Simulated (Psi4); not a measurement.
# NO2 (nitrogen dioxide) at UB3LYP/pcseg-0 (sweep point 1)

Aim: the vertical ionisation energy of NO2 (nitrogen dioxide) at UB3LYP/pcseg-0 (sweep point 1), from 2 runs. The job is set up through a Python script.

Program for the calculation: Psi4 1.11.

**Experimental background.**

Nitrogen dioxide is a bent molecule. In the gas phase, a compiled structure gives an N–O bond length of 1.188 ± 0.005 Å and an O–N–O angle of 134.10 ± 0.25° [4].

Its compiled enthalpy of formation from the elements, for the ideal gas at 0 K, is 8.59 ± 0.2 kcal/mol [1]. At 298 K, reference works give 34.23 ± 0.5 kJ/mol [2] and 7.93 kcal/mol [3]. The second of these is about 33 kJ/mol, so the two differ by roughly 1 kJ/mol, more than the uncertainty attached to the first. The molar heat capacity of the gas at constant volume is listed as 6.9 cal/(mol K) at room temperature [8].

The first adiabatic ionisation energy is 9.586 ± 0.002 eV [6] and the electron affinity 2.273 eV [7], both compiled values. The gas-phase proton affinity is tabulated as 591.0 kJ/mol [5]. For the oxygen 1s level, a compilation of gas-phase photoelectron data gives a binding energy of 541.3 eV [11].

The permanent electric dipole moment is listed as 0.316 × 10⁻¹⁸ esu cm, and the mean polarisability volume as 30.2 × 10⁻²⁵ cm³ [9].

In the near infrared, the ν₁+3ν₃ combination band of the main isotopologue, ¹⁶O¹⁴N¹⁶O, is centred at 5984.7 cm⁻¹, a value quoted from earlier work [10]. The same band of ¹⁸O¹⁴N¹⁸O was first observed at 5854 cm⁻¹, with a Fourier-transform spectrometer coupled to an optical cavity that lengthens the absorption path [10]. That measurement was made at room temperature on a gas mixture at a total pressure of 8.2 mbar, prepared by oxygen exchange between NO₂ and H₂¹⁸O [10]. Replacing both oxygen atoms thus lowers the band centre by about 131 cm⁻¹. Because of anharmonicity, both centres lie below the corresponding sums of harmonic wavenumbers.

Sources

[1] a printed reference work, on enthalpies of formation of small gas molecules
[2] a printed reference work, on thermodynamic properties of minerals and nitrogen compounds
[3] a printed reference work, on thermochemical properties of nickel, niobium and nitrogen compounds
[4] a printed reference work, on bond lengths and angles of inorganic molecules
[5] a printed reference work, on gas-phase proton affinities and ionisation energies
[6] a printed reference work, on ionisation energies of gas-phase atoms and small molecules
[7] a printed reference work, on electron affinities and ionization of atoms and molecules
[8] a printed reference work, on kinetic theory and specific heats of gases
[9] a printed reference work, on physical properties of adsorbate gases and vapors
[10] "Experimental observation of the ν1+3ν3 combination bands of 16O14N18O and 18O14N18O in the near infrared spectral region" (2024, doi:10.1016/j.heliyon.2024.e24853)
[11] a printed reference work, on core-level binding energies from photoelectron spectroscopy

The runs below aren't set against these values.

### 1 The system as given

NO2: 3 atoms, total charge 0, spin state doublet. SMILES: `[O]N=O`. Geometry: relaxed at GFN2-xTB.

Bond lengths: O1–N2 1.181 Å, N2–O3 1.181 Å. Angles: O1–N2–O3 137.9°.

### 2 A single-point energy at UB3LYP/pcseg-0 (sweep point 1)

no2.py reads:

```python
import psi4

psi4.set_memory(1600000000)
psi4.set_num_threads(1)
psi4.set_output_file('run.log', False)

geom = psi4.geometry("""
0 2
O      0.201690    -1.092400    -0.004860
N     -0.247880    -0.008390    -0.136210
O      0.046180     1.100790     0.141070
units angstrom
symmetry c1
""")

options = {'basis': 'pcseg-0', 'reference': 'uks', 'puream': True, 'scf_type': 'pk', 'dft_radial_points': 99, 'dft_spherical_points': 590, 'maxiter': 150}
psi4.set_options(options)

energy_value, wavefunction = psi4.energy('b3lyp', molecule=geom, return_wfn=True)
print('E =', round(energy_value, 9))
```

On the command line:

```
$ python no2.py
```

run.log:

```text
[...]
  Running in c1 symmetry.
[...]
  Nuclear repulsion =   65.567001235854448
[...]
  Multiplicity = 2
[...]
  Nalpha       = 12
  Nbeta        = 11
[...]
    Number of basis functions: 27
[...]
   @UKS iter   1:  -204.35901323590184    9.97365e-02   1.88194e-02 DIIS/ADIIS
[...]
   @UKS iter   8:  -204.45162059288424   -1.15547e-08   9.60805e-07 DIIS
[...]
   @S^2 Observed:                7.522055873E-01
[...]
    Orbital Energies [Eh]
    ---------------------
    Alpha Occupied:
       1A    -19.261102     2A    -19.260983     3A    -14.574999
       4A     -1.346238     5A     -1.196361     6A     -0.666214
       7A     -0.603003     8A     -0.601732     9A     -0.573292
      10A     -0.398306    11A     -0.391549    12A     -0.277214
    Alpha Virtual:
      13A     -0.097865    14A      0.197624    15A      0.461985
      16A      0.538032    17A      0.961081    18A      0.967546
      19A      0.986762    20A      1.090851    21A      1.094243
      22A      1.350471    23A      1.411254    24A      1.446081
      25A      1.479373    26A      1.649991    27A      1.702357
[...]
  @UKS Final Energy:  -204.45162059288424
   => Energetics <=
    Nuclear Repulsion Energy =             65.5670012358544483
    One-Electron Energy =                -408.3518168651626183
    Two-Electron Energy =                 157.6698928539742894
    DFT Exchange-Correlation Energy =     -19.3366978175503341
    Empirical Dispersion Energy =           0.0000000000000000
    VV10 Nonlocal Energy =                  0.0000000000000000
    Total Energy =                       -204.4516205928842396
[...]
 Multipole Moments:
 ------------------------------------------------------------------------------------
     Multipole            Electronic (a.u.)      Nuclear  (a.u.)        Total (a.u.)
 ------------------------------------------------------------------------------------
 L = 1.  Multiply by 2.5417464519 to convert [e a0] to [Debye]
 Dipole X            :         -0.0808248            0.0020984           -0.0787265
 Dipole Y            :         -0.0019144            0.0000625           -0.0018519
 Dipole Z            :          0.0000000            0.0000000            0.0000000
 Magnitude           :                                                    0.0787482
[...]
```

Standard output:

```text
E = -204.451620593
```

Run time: 6.3 s. Hardware: 1 thread of Intel Xeon Platinum 8175M at 2.50GHz (Skylake/Cascade Lake), shared host; peak memory 0.32 GiB.

### 3 The singlet cation at the same level

no2.py reads:

```python
import psi4

psi4.set_memory(1600000000)
psi4.set_num_threads(1)
psi4.core.set_output_file('no2.out', False)

mol = psi4.geometry("""
1 1
O      0.201690    -1.092400    -0.004860
N     -0.247880    -0.008390    -0.136210
O      0.046180     1.100790     0.141070
symmetry c1
""")

psi4.set_options({
    'puream': True,
    'scf_type': 'pk',
    'dft_radial_points': 99,
    'dft_spherical_points': 590,
})

energy_value, wavefunction = psi4.energy("b3lyp/pcseg-0", return_wfn=True)
print(f'b3lyp/pcseg-0 energy: {energy_value:.10f} Eh')
```

On the command line:

```
$ python no2.py
```

no2.out:

```text
[...]
  Running in c1 symmetry.
[...]
  Nuclear repulsion =   65.567001235854448
[...]
  Multiplicity = 1
[...]
  Nalpha       = 11
  Nbeta        = 11
[...]
    Number of basis functions: 27
[...]
   @RKS iter   1:  -203.87963515873062    5.79115e-01   2.19016e-02 ADIIS/DIIS
[...]
   @RKS iter   9:  -204.02765640341806   -1.11260e-09   5.19735e-08 DIIS
[...]
    Orbital Energies [Eh]
    ---------------------
    Doubly Occupied:
       1A    -19.702437     2A    -19.702325     3A    -15.017065
       4A     -1.749020     5A     -1.603005     6A     -1.036714
       7A     -0.986138     8A     -0.977022     9A     -0.945841
      10A     -0.773012    11A     -0.764677
[...]
  @RKS Final Energy:  -204.02765640341806
   => Energetics <=
    Nuclear Repulsion Energy =             65.5670012358544483
    One-Electron Energy =                -399.0801419450684762
    Two-Electron Energy =                 148.3982427112978826
    DFT Exchange-Correlation Energy =     -18.9127584055019078
    Empirical Dispersion Energy =           0.0000000000000000
    VV10 Nonlocal Energy =                  0.0000000000000000
    Total Energy =                       -204.0276564034180637
[...]
 Multipole Moments:
 ------------------------------------------------------------------------------------
     Multipole            Electronic (a.u.)      Nuclear  (a.u.)        Total (a.u.)
 ------------------------------------------------------------------------------------
 L = 1.  Multiply by 2.5417464519 to convert [e a0] to [Debye]
 Dipole X            :         -0.2245702            0.0020984           -0.2224719
 Dipole Y            :         -0.0063849            0.0000625           -0.0063224
 Dipole Z            :          0.0000000            0.0000000            0.0000000
 Magnitude           :                                                    0.2225617
[...]
```

The script printed:

```text
b3lyp/pcseg-0 energy: -204.0276564034 Eh
```

Run time: 4.8 s. Hardware: 1 thread of Intel Xeon Platinum 8175M at 2.50GHz (Skylake/Cascade Lake), shared host; peak memory 0.32 GiB.

### 4 Outcome

At UB3LYP/pcseg-0 (sweep point 1):

| quantity | value |
| --- | --- |
| doublet NO2: total energy | -204.45162 Eh |
| doublet NO2: dipole moment | 0.20 D |
| doublet NO2: HOMO energy (highest over α and β) | -7.54 eV |
| doublet NO2: LUMO energy (lowest over α and β) | -3.70 eV |
| doublet NO2: ⟨S²⟩ | 0.752 |
| singlet cation: total energy | -204.02766 Eh |
| singlet cation: HOMO energy | -20.81 eV |
| singlet cation: LUMO energy | -15.51 eV |
| singlet cation: HOMO–LUMO gap | 5.29 eV |
| vertical ionisation energy (to the singlet cation) | 11.537 eV |

In words: Removing an electron at fixed nuclei costs 11.54 eV (1113 kJ/mol). 
